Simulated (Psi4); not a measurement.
**NO2 (nitrogen dioxide): TDA-mPW1K/DZ (DKH3, Cholesky decomposition, Cartesian functions, tdscf states 5, tdscf tda yes)**

Aim: the electrostatic solvation energy at fixed shape (ddPCM, dimethylsulfoxide) of NO2 (nitrogen dioxide) at TDA-mPW1K/DZ (DKH3, Cholesky decomposition, Cartesian functions, tdscf states 5, tdscf tda yes), from 2 runs. 

Program for the calculation: Psi4 1.11.

1 further run of the same task is left out (set aside as unsound or not needed).

**What is known from experiment.**

Nitrogen dioxide is a bent molecule. In the gas phase, a compiled structure gives an N–O bond length of 1.188 ± 0.005 Å and an O–N–O angle of 134.10 ± 0.25° [4].

Its compiled enthalpy of formation from the elements, for the ideal gas at 0 K, is 8.59 ± 0.2 kcal/mol [1]. At 298 K, reference works give 34.23 ± 0.5 kJ/mol [2] and 7.93 kcal/mol [3]. The second of these is about 33 kJ/mol, so the two differ by roughly 1 kJ/mol, more than the uncertainty attached to the first. The molar heat capacity of the gas at constant volume is listed as 6.9 cal/(mol K) at room temperature [8].

The first adiabatic ionisation energy is 9.586 ± 0.002 eV [6] and the electron affinity 2.273 eV [7], both compiled values. The gas-phase proton affinity is tabulated as 591.0 kJ/mol [5]. For the oxygen 1s level, a compilation of gas-phase photoelectron data gives a binding energy of 541.3 eV [11].

The permanent electric dipole moment is listed as 0.316 × 10⁻¹⁸ esu cm, and the mean polarisability volume as 30.2 × 10⁻²⁵ cm³ [9].

In the near infrared, the ν₁+3ν₃ combination band of the main isotopologue, ¹⁶O¹⁴N¹⁶O, is centred at 5984.7 cm⁻¹, a value quoted from earlier work [10]. The same band of ¹⁸O¹⁴N¹⁸O was first observed at 5854 cm⁻¹, with a Fourier-transform spectrometer coupled to an optical cavity that lengthens the absorption path [10]. That measurement was made at room temperature on a gas mixture at a total pressure of 8.2 mbar, prepared by oxygen exchange between NO₂ and H₂¹⁸O [10]. Replacing both oxygen atoms thus lowers the band centre by about 131 cm⁻¹. Because of anharmonicity, both centres lie below the corresponding sums of harmonic wavenumbers.

Sources

[1] a printed reference work, on enthalpies of formation of small gas molecules
[2] a printed reference work, on thermodynamic properties of minerals and nitrogen compounds
[3] a printed reference work, on thermochemical properties of nickel, niobium and nitrogen compounds
[4] a printed reference work, on bond lengths and angles of inorganic molecules
[5] a printed reference work, on gas-phase proton affinities and ionisation energies
[6] a printed reference work, on ionisation energies of gas-phase atoms and small molecules
[7] a printed reference work, on electron affinities and ionization of atoms and molecules
[8] a printed reference work, on kinetic theory and specific heats of gases
[9] a printed reference work, on physical properties of adsorbate gases and vapors
[10] "Experimental observation of the ν1+3ν3 combination bands of 16O14N18O and 18O14N18O in the near infrared spectral region" (2024, doi:10.1016/j.heliyon.2024.e24853)
[11] a printed reference work, on core-level binding energies from photoelectron spectroscopy

This is context; the session makes no direct comparison.

### 1 The molecule

The species is NO2 (3 atoms), meant as a doublet with charge 0. SMILES: `[O]N=O`. Geometry: relaxed at GFN2-xTB.

Bond lengths: O1–N2 1.181 Å, N2–O3 1.181 Å. Angles: O1–N2–O3 137.9°.

### 2 The excited states at TDA-mPW1K/DZ (DKH3, Cholesky decomposition, Cartesian functions, tdscf states 5, tdscf tda yes)

File no2.xyz:

```xyz
3
NO2
O      0.201690    -1.092400    -0.004860
N     -0.247880    -0.008390    -0.136210
O      0.046180     1.100790     0.141070
```

File job.py:

```python
import psi4

psi4.set_memory(1600000000)
psi4.set_num_threads(1)
psi4.set_output_file('psi4.out', False)

with open('no2.xyz') as f:
    atoms = ''.join(f.readlines()[2:])
m = psi4.geometry('0 2\n' + atoms + 'symmetry c1')

psi4.set_options({
    'basis': 'DZ',
    'reference': 'uks',
    'scf_type': 'cd',
    'tdscf_states': 5,
    'tdscf_tda': True,
    'relativistic': 'dkh',
    'dkh_order': 3,
})

e, wfn = psi4.energy("td-mpw1k", return_wfn=True)
print(f'total energy {e:.8f} hartree = {e * 27.211386:.5f} eV')
```

On the command line:

```bash
python job.py
```

psi4.out:

```text
[...]
  Running in c1 symmetry.
[...]
  Nuclear repulsion =   65.567001235854448
[...]
  Multiplicity = 2
[...]
  Nalpha       = 12
  Nbeta        = 11
[...]
    Number of basis functions: 30
[...]
   @UKS iter   1:  -204.96503309095698   -8.29461e-02   1.56211e-02 DIIS/ADIIS
[...]
   @UKS iter   9:  -205.05301141615223   -3.59566e-08   5.94959e-07 DIIS
[...]
   @S^2 Observed:                7.555575971E-01
[...]
    Orbital Energies [Eh]
    ---------------------
    Alpha Occupied:
       1A    -19.693069     2A    -19.692977     3A    -14.965196
       4A     -1.474320     5A     -1.311833     6A     -0.770384
       7A     -0.687619     8A     -0.671007     9A     -0.654722
      10A     -0.470298    11A     -0.441980    12A     -0.352493
    Alpha Virtual:
      13A     -0.068841    14A      0.230854    15A      0.343425
      16A      0.451878    17A      0.455519    18A      0.575035
      19A      0.623812    20A      0.658175    21A      0.704905
      22A      0.711418    23A      0.756771    24A      0.767890
      25A      0.818007    26A      1.607451    27A      1.710700
[...]
  @UKS Final Energy:  -205.05301141615223
   => Energetics <=
    Nuclear Repulsion Energy =             65.5670012358544483
    One-Electron Energy =                -409.4615724244877129
    Two-Electron Energy =                 152.9440801327140775
    DFT Exchange-Correlation Energy =     -14.1025203602330169
    Empirical Dispersion Energy =           0.0000000000000000
    VV10 Nonlocal Energy =                  0.0000000000000000
    Total Energy =                       -205.0530114161522306
[...]
 Multipole Moments:
 ------------------------------------------------------------------------------------
     Multipole            Electronic (a.u.)      Nuclear  (a.u.)        Total (a.u.)
 ------------------------------------------------------------------------------------
 L = 1.  Multiply by 2.5417464519 to convert [e a0] to [Debye]
 Dipole X            :         -0.1098688            0.0020984           -0.1077705
 Dipole Y            :         -0.0026238            0.0000625           -0.0025613
 Dipole Z            :         -0.0000000            0.0000000           -0.0000000
 Magnitude           :                                                    0.1078009
[...]
**********                               WARNING                                **********
**********       The names of excited state variables changed between 1.5       **********
[...]
**********                               WARNING                                **********
**********  Length-gauge rotatory strengths are **NOT** gauge-origin invariant  **********
[...]
                                    Excitation Energy         Total Energy        Oscillator Strength             Rotatory Strength
[...]
Excited State    1 (1 A):   0.09212 au   494.61 nm f = 0.0009
[...]
Excited State    2 (1 A):   0.13943 au   326.79 nm f = 0.0071
[...]
Excited State    3 (1 A):   0.15369 au   296.47 nm f = 0.0000
[...]
Excited State    4 (1 A):   0.16738 au   272.22 nm f = 0.0018
[...]
Excited State    5 (1 A):   0.17752 au   256.66 nm f = 0.0000
[...]
**********                               WARNING                                **********
**********       The names of excited state variables changed between 1.5       **********
[...]
```

Standard output:

```text
total energy -205.05301142 hartree = -5579.77664 eV
```

Run time: 4.2 s. Hardware: 1 thread of INTEL XEON PLATINUM 8581C at 2.30GHz (Emerald Rapids), shared host; peak memory 0.26 GiB.

The roots found:

```csv
excited state,energy (eV),strength,label
1,2.507,0.0009,A 1
2,3.794,0.0071,A 1
3,4.182,0.0000,A 1
4,4.555,0.0018,A 1
5,4.831,0.0000,A 1
```

### 3 The vertical excitations at TDA-mPW1K/DZ (DKH3, Cholesky decomposition, Cartesian functions, ddPCM dimethylsulfoxide, tdscf states 5, tdscf tda yes)

File job.py:

```python
import psi4

psi4.set_memory('1600 MB')
psi4.set_num_threads(1)
psi4.core.set_output_file('output.dat', False)

mol = psi4.geometry("""
0 2
O
N 1 1.180866
O 2 1.180524 1 137.86306
symmetry c1
""")

psi4.set_options({
    'basis': 'DZ',
    'reference': 'uks',
    'scf_type': 'cd',
    'tdscf_states': 5,
    'tdscf_tda': True,
    'relativistic': 'dkh',
    'dkh_order': 3,
    'ddx': True,
    'ddx_model': 'pcm',
    'ddx_solvent': 'dimethylsulfoxide',
    'ddx_radii_set': 'uff',
})

result, w = psi4.energy("TD-MPW1K", molecule=mol, return_wfn=True)
print(f'TD-MPW1K energy: {result:.10f} Eh')
```

On the command line:

```bash
python job.py
```

output.dat, cut to the lines that bear on the results:

```text
[...]
  Running in c1 symmetry.
[...]
  Nuclear repulsion =   65.566977776536262
[...]
  Multiplicity = 2
[...]
  Nalpha       = 12
  Nbeta        = 11
[...]
    Number of basis functions: 30
[...]
   @UKS iter   1:  -204.97220024742413   -9.00539e-02   1.52760e-02 ADIIS/DIIS
[...]
   @UKS iter   9:  -205.05600703551355   -4.36039e-08   5.66334e-07 DIIS
[...]
   @S^2 Observed:                7.555327931E-01
[...]
  @UKS Final Energy:  -205.05600703551355
   => Energetics <=
    Nuclear Repulsion Energy =             65.5669777765362625
    One-Electron Energy =                -409.4333765050636202
    Two-Electron Energy =                 152.9152836607901804
    DFT Exchange-Correlation Energy =     -14.1018931337038147
    Empirical Dispersion Energy =           0.0000000000000000
    VV10 Nonlocal Energy =                  0.0000000000000000
    DD Solvation Energy =                 -0.0029988340725306
    Total Energy =                       -205.0560070355135451
[...]
 Multipole Moments:
 ------------------------------------------------------------------------------------
     Multipole            Electronic (a.u.)      Nuclear  (a.u.)        Total (a.u.)
 ------------------------------------------------------------------------------------
 L = 1.  Multiply by 2.5417464519 to convert [e a0] to [Debye]
 Dipole X            :         -0.1245027            0.0019587           -0.1225440
 Dipole Y            :         -0.0489218            0.0007554           -0.0481664
 Dipole Z            :          0.0000000            0.0000000            0.0000000
 Magnitude           :                                                    0.1316702
[...]
**********                               WARNING                                **********
**********       The names of excited state variables changed between 1.5       **********
[...]
**********                               WARNING                                **********
**********  Length-gauge rotatory strengths are **NOT** gauge-origin invariant  **********
[...]
                                    Excitation Energy         Total Energy        Oscillator Strength             Rotatory Strength
[...]
Excited State    1 (1 A):   0.09251 au   492.54 nm f = 0.0009
[...]
Excited State    2 (1 A):   0.13395 au   340.15 nm f = 0.0064
[...]
Excited State    3 (1 A):   0.15501 au   293.93 nm f = 0.0000
[...]
Excited State    4 (1 A):   0.16466 au   276.72 nm f = 0.0035
[...]
```

The script printed:

```text
TD-MPW1K energy: -205.0560070355 Eh
```

Wall time 8.1 s (1 thread of INTEL XEON PLATINUM 8581C at 2.30GHz (Emerald Rapids), shared host); peak memory 0.27 GiB.

The roots found:

```csv
excited state,energy (eV),strength,label
1,2.517,0.0009,A 1
2,3.645,0.0064,A 1
3,4.218,0.0000,A 1
4,4.481,0.0035,A 1
5,4.902,0.0000,A 1
```

### 4 Summary of results

Level: TDA-mPW1K/DZ (DKH3, Cholesky decomposition, Cartesian functions, tdscf states 5, tdscf tda yes).

```
                                                                               quantity          value
                                           gas phase: ground-state or mean-field energy  -205.05301 Eh
                                     gas phase: dipole moment (mPW1K Kohn–Sham density)         0.27 D
               gas phase: HOMO energy (mPW1K Kohn–Sham orbitals) (highest over α and β)       -9.59 eV
                gas phase: LUMO energy (mPW1K Kohn–Sham orbitals) (lowest over α and β)       -2.75 eV
                                           gas phase: ⟨S²⟩ of the reference determinant          0.756
                                                    gas phase: lowest excitation energy        2.51 eV
                            ddPCM, dimethylsulfoxide: ground-state or mean-field energy  -205.05601 Eh
                      ddPCM, dimethylsulfoxide: dipole moment (mPW1K Kohn–Sham density)         0.33 D
ddPCM, dimethylsulfoxide: HOMO energy (mPW1K Kohn–Sham orbitals) (highest over α and β)       -9.46 eV
 ddPCM, dimethylsulfoxide: LUMO energy (mPW1K Kohn–Sham orbitals) (lowest over α and β)       -2.61 eV
                                   ddPCM, dimethylsulfoxide: solvent term in the energy    -7.9 kJ/mol
                            ddPCM, dimethylsulfoxide: ⟨S²⟩ of the reference determinant          0.756
                                     ddPCM, dimethylsulfoxide: lowest excitation energy        2.52 eV
                                       energy change from gas to solvent at fixed shape      -0.082 eV
```

**Reading.** The solvent model (ddPCM, dimethylsulfoxide) lowers the energy by 0.08 eV (−1.9 kcal/mol) at the same shape. It holds the electrostatic part alone, without cavity or dispersion terms.
